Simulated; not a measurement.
**KCl: ground state by LAPW, all electrons**

Aim: the ground state of KCl and its properties by LAPW, all electrons. These runs are one point of a series: no relativity.

Computed with an electronic-structure code (DFT, PBE, all-electron LAPW, non-relativistic, unless a step's input says otherwise).

**What was measured.**

From a printed reference work, monograph, for a bulk crystal of KCl: band gap 8.68 eV.

The results are compared with them further down.

### Step 1. Starting point

The structure is cubic, space group Fm-3m (No. 225). Conventional cell: a = 6.312 Å, b = 6.312 Å, c = 6.312 Å, α = 90.00°, β = 90.00°, γ = 90.00°. K (site symmetry m-3m) has 6 Cl at 3.16 Å as nearest neighbours. Cl (site symmetry m-3m) has 6 K at 3.16 Å as nearest neighbours.

Structure file:

```xyz
2
Lattice="0.0000 3.1561 3.1561 3.1561 0.0000 3.1561 3.1561 3.1561 0.0000" Properties=species:S:1:pos:R:3 pbc="T T T"
K     0.0000    0.0000    0.0000
Cl    3.1561    3.1561    3.1561
```

The cell comes from a crystallographic database entry that wasn't checked; take it as a given geometry, which may be far from equilibrium.

Atoms are numbered in the order of the input: K1, Cl2.

### Step 2. LAPW, all electrons

Contents of input.yaml:

```yaml
crystal:
  lattice:
    - [0.0, 3.1561, 3.1561]
    - [3.1561, 0.0, 3.1561]
    - [3.1561, 3.1561, 0.0]
  atoms:
    - { symbol: K, position: [0.0, 0.0, 0.0] }
    - { symbol: Cl, position: [0.5, 0.5, 0.5] }
kpoints:
  mp_grid: { grid: [7, 7, 7] }
  band_path:
    path:
      - [0.0, 0.0, 0.0]
      - [0.5, 0.0, 0.5]
      - [0.625, 0.25, 0.625]
      - [0.375, 0.375, 0.75]
      - [0.0, 0.0, 0.0]
      - [0.5, 0.5, 0.5]
      - [0.5, 0.25, 0.75]
      - [0.5, 0.0, 0.5]
    npoints: 5
scf:
  occupations: { method: fermi_dirac, width: 0.03 }
hamiltonian:
  xc: pbe
  pseudopotentials:
    kind: all_electron
    lapw: { basis_error: 0.001 }
    relativity: none
output:
  forces: true
  stress: true
  eigenvalues: true
```

The log of the run:

```text
LAPW: plane waves up to 6.031 Å⁻¹, error target 1.0e-3 eV per atom; Cl in spheres of 1.559 Å, 15 of its electrons in bands, Dirac shells []; K in spheres of 1.597 Å, 9 of its electrons in bands, Dirac shells []
Engine: dft
Pseudopotentials: kind: all_electron
Pseudopotential: K, LAPW, valence charge 9, Schrödinger's equation, point nucleus
Pseudopotential: Cl, LAPW, valence charge 15, Schrödinger's equation, point nucleus
Functional definition: PBE
  parameter kappa = 0.804
  parameter beta = 0.06672455060314922
  exchange = pbe_x(kappa = kappa, mu = beta*pi^2/3)
  correlation = pbe_c(beta = beta)
Crystal: 2 atoms, lattice volume = 62.876 Å³
Basis set: ecut = 138.5694668956749 eV, 259 PW (Γ), exchange–correlation at level 2
Bands: 16, of which v1, the nominal top of the filled ones, is band 12 counted from 1 (11 counted from 0)
Symmetry: 48 space group operations
Space group: Fm-3m (ITA 225), of the structure as read, at distance tolerance 4.0e-5 Å
k-points: 20 of 343
Non-local potential: K, projectors of the file, none
Non-local potential: Cl, projectors of the file, none
Initial density: superposition of atomic densities (chi_scale 0.1, normalization cell, long waves kept (reshape's long-wave potential 0.00 eV rms))
Initial wavefunctions: plane waves of lowest kinetic energy (no species holds an atomic orbital)
Functional: x = pbe(κ = 0.804, μ = 0.2195149727645171), c = pbe(β = 0.06672455060314922)
iter 1 solved again at ethr=2.05e-3 eV; its pass at ethr=1.00e-1 eV (dr2=4.92e-1 eV) is discarded
SCF iter   1: F=—  HF=-28842.105039 eV  |F-HF|=—  |Δ(HF+E_count)|=         —  Δρ=1.82e-2  dr2=4.91e-1  ethr=2.05e-3  ⟨swp⟩=2.0  Hψ=2136  notcnv=0
preconditioner: auto → none  [insulator: Δε(μ)=5.975 eV  Ē_g=15.426 eV  σ=0.030 eV  W_gap=1.00  n_scr=14 (ndim 8)  ℏωp=17.5 eV  f_vac=0.000  D(μ)=0.00/eV (n_scr^D=0)  ε∞_Penn≈2.3]
iter 2 solved again at ethr=8.31e-5 eV; its pass at ethr=2.05e-3 eV (dr2=2.00e-2 eV) is discarded
SCF iter   2: F=—  HF=-28841.806897 eV  |F-HF|=—  |Δ(HF+E_count)|=   2.98e-1  Δρ=3.85e-3  dr2=1.99e-2  ethr=8.31e-5  ⟨swp⟩=2.0  Hψ=1786  notcnv=0
SCF iter   3: F=—  HF=-28841.810480 eV  |F-HF|=—  |Δ(HF+E_count)|=         —  Δρ=2.74e-3  dr2=1.10e-2  ethr=8.30e-5  ⟨swp⟩=2.9  Hψ=1094  notcnv=0  defer=1
the basis was enlarged: its passes take 25.3 KiB over the memory plan, 1 of 1 planned eigensolver slots
SCF iter   4: F=—  HF=-28841.817449 eV  |F-HF|=—  |Δ(HF+E_count)|=   6.97e-3  Δρ=4.02e-4  dr2=2.19e-4  ethr=4.57e-5  ⟨swp⟩=2.9  Hψ=1116  notcnv=0
SCF iter   5: F=—  HF=-28841.817806 eV  |F-HF|=—  |Δ(HF+E_count)|=   3.57e-4  Δρ=4.63e-5  dr2=2.69e-6  ethr=9.14e-7  ⟨swp⟩=3.0  Hψ=1060  notcnv=0
SCF iter   6: F=—  HF=-28841.817779 eV  |F-HF|=—  |Δ(HF+E_count)|=   2.71e-5  Δρ=5.26e-6  dr2=3.20e-8  ethr=1.12e-8  ⟨swp⟩=3.0  Hψ=1109  notcnv=0
SCF iter   7: F=-28841.817779 eV  HF=-28841.817779 eV  |F-HF|=4.96e-9  |Δ(HF+E_count)|=   9.54e-8  Δρ=7.91e-7  dr2=4.38e-10  ethr=1.33e-10  ⟨swp⟩=3.0  Hψ=1069  notcnv=0
SCF 1 converged in 7 iterations: F = -28841.817779 eV  dr2 = 4.38e-10
NSCF: frozen V_eff on 36 k-points
SCF converged after 7 iterations
Free energy (F): -28841.817779 eV
Harris-Foulkes:  -28841.817779 eV  (|F-HF|=4.96e-9)
Internal energy: -28841.817779 eV  (E = F + TS)
E sigma→0 (E₀):  -28841.817779 eV
Fermi energy:    3.879739 eV
--- Per-component energies (eV) ---
  E_band       = -1689.212575
  E_kinetic    = 28808.955136
  E_xc         = -1671.363185
  E_electrostatic = -55979.409730  (all electrons and nuclei)
  E_smearing   = -0.000000  (= −TS)
  E_closure    = 0.000000  (closes the sum)
  E_atoms      = -28835.019944  (free atoms, spherical and without spin; not in F)
  Σ components = -28841.817779   (vs F -28841.817779, Δ=0.00e0)
  Basis errors (estimates in eV, not in F): energy 4.4e-4 per atom: plane waves 4.0e-4 (2.2e-4 summed), levels above the bands 1.7e-96, relativity 0.0e0, radial functions 4.3e-5, core shells 4.9e-7; eigenvalues (radial functions only) 1.1e-5; not estimated: angular momenta, meshes, grids; target (lapw.basis_error) 1.0e-3; muffin-tin radii Cl 1.559 Å, K 1.597 Å
--- Forces (eV/Å), atoms counted from 1 ---
  atom   1  K     -0.00000000     0.00000000     0.00000000
  atom   2  Cl     0.00000000    -0.00000000     0.00000000
  max |Σ_I F_I| component: 1.73e-31 eV/Å
--- Stress (GPa, compression-positive) ---
        0.616012       0.000000       0.000000
        0.000000       0.616012      -0.000000
        0.000000      -0.000000       0.616012
  P = ⅓ Tr σ = 0.6160 GPa (6.160 kbar)
--- Band table (eV; the first three rows and the last of 20) ---
  k-point 0: bands = ["-240.1408", "-180.7190", "-180.7190", "-180.7190", "-25.6502", "-10.7093", "-9.4468", "-9.4468", "-9.4468", "1.2308", "1.2308", "1.2308", "6.4673", "9.5702", "9.5702", "9.5702"]
  k-point 1: bands = ["-240.1408", "-180.7190", "-180.7190", "-180.7190", "-25.6481", "-10.7558", "-9.4485", "-9.4485", "-9.3900", "0.9967", "1.1672", "1.1672", "6.9367", "9.4340", "9.8195", "9.8195"]
  k-point 2: bands = ["-240.1408", "-180.7190", "-180.7190", "-180.7190", "-25.6436", "-10.8485", "-9.4524", "-9.4524", "-9.2738", "0.5499", "1.0308", "1.0308", "7.9663", "9.3921", "10.5144", "10.5144"]
  k-point 19: bands = ["-240.1408", "-180.7190", "-180.7190", "-180.7190", "-25.6364", "-10.7366", "-9.5476", "-9.5126", "-9.3408", "0.6620", "0.7329", "0.8732", "8.9349", "9.6252", "10.7347", "11.0958"]
```

Run time: 3.9 s. Hardware: 1 thread, shared host.

This run gives: pressure 0.62 GPa; gap 5.24 eV, direct at Γ.

Levels at the path's labelled points, in eV from the valence-band top:

```
point  band 9  band 10  band 11  band 12  band 13  band 14  band 15
    Γ  -10.68     0.00     0.00     0.00     5.24     8.34     8.34
    X  -10.73    -0.65    -0.22    -0.22     6.53     8.36    10.03
    U  -10.61    -0.55    -0.54    -0.28     7.26     9.04     9.31
    K  -10.61    -0.55    -0.54    -0.28     7.26     9.04     9.31
    Γ  -10.68     0.00     0.00     0.00     5.24     8.34     8.34
    L  -10.41    -1.03    -0.32    -0.32     7.58     8.57    10.43
    W  -10.57    -0.48    -0.47    -0.47     8.01     8.01     9.44
    X  -10.73    -0.65    -0.22    -0.22     6.53     8.36    10.03
```

### Step 3. What came out

| quantity | value |
| --- | --- |
| pressure | LAPW 0.62 GPa |
| gap (LAPW) | 5.24 eV, direct at Γ |

**Reading.** The pressure of 0.6 GPa pushes the cell to expand, with the atoms held in place. The gap is 5.24 eV, direct at Γ. It is the Kohn-Sham gap of a semilocal functional, which mostly lies below the gap found in experiment. Measured gap of KCl: 8.68 eV (a printed reference work, monograph). This calculation gives 5.24 eV (-39.7 %). Semilocal functionals fall short of gaps. The calculation has no temperature and no excitons.
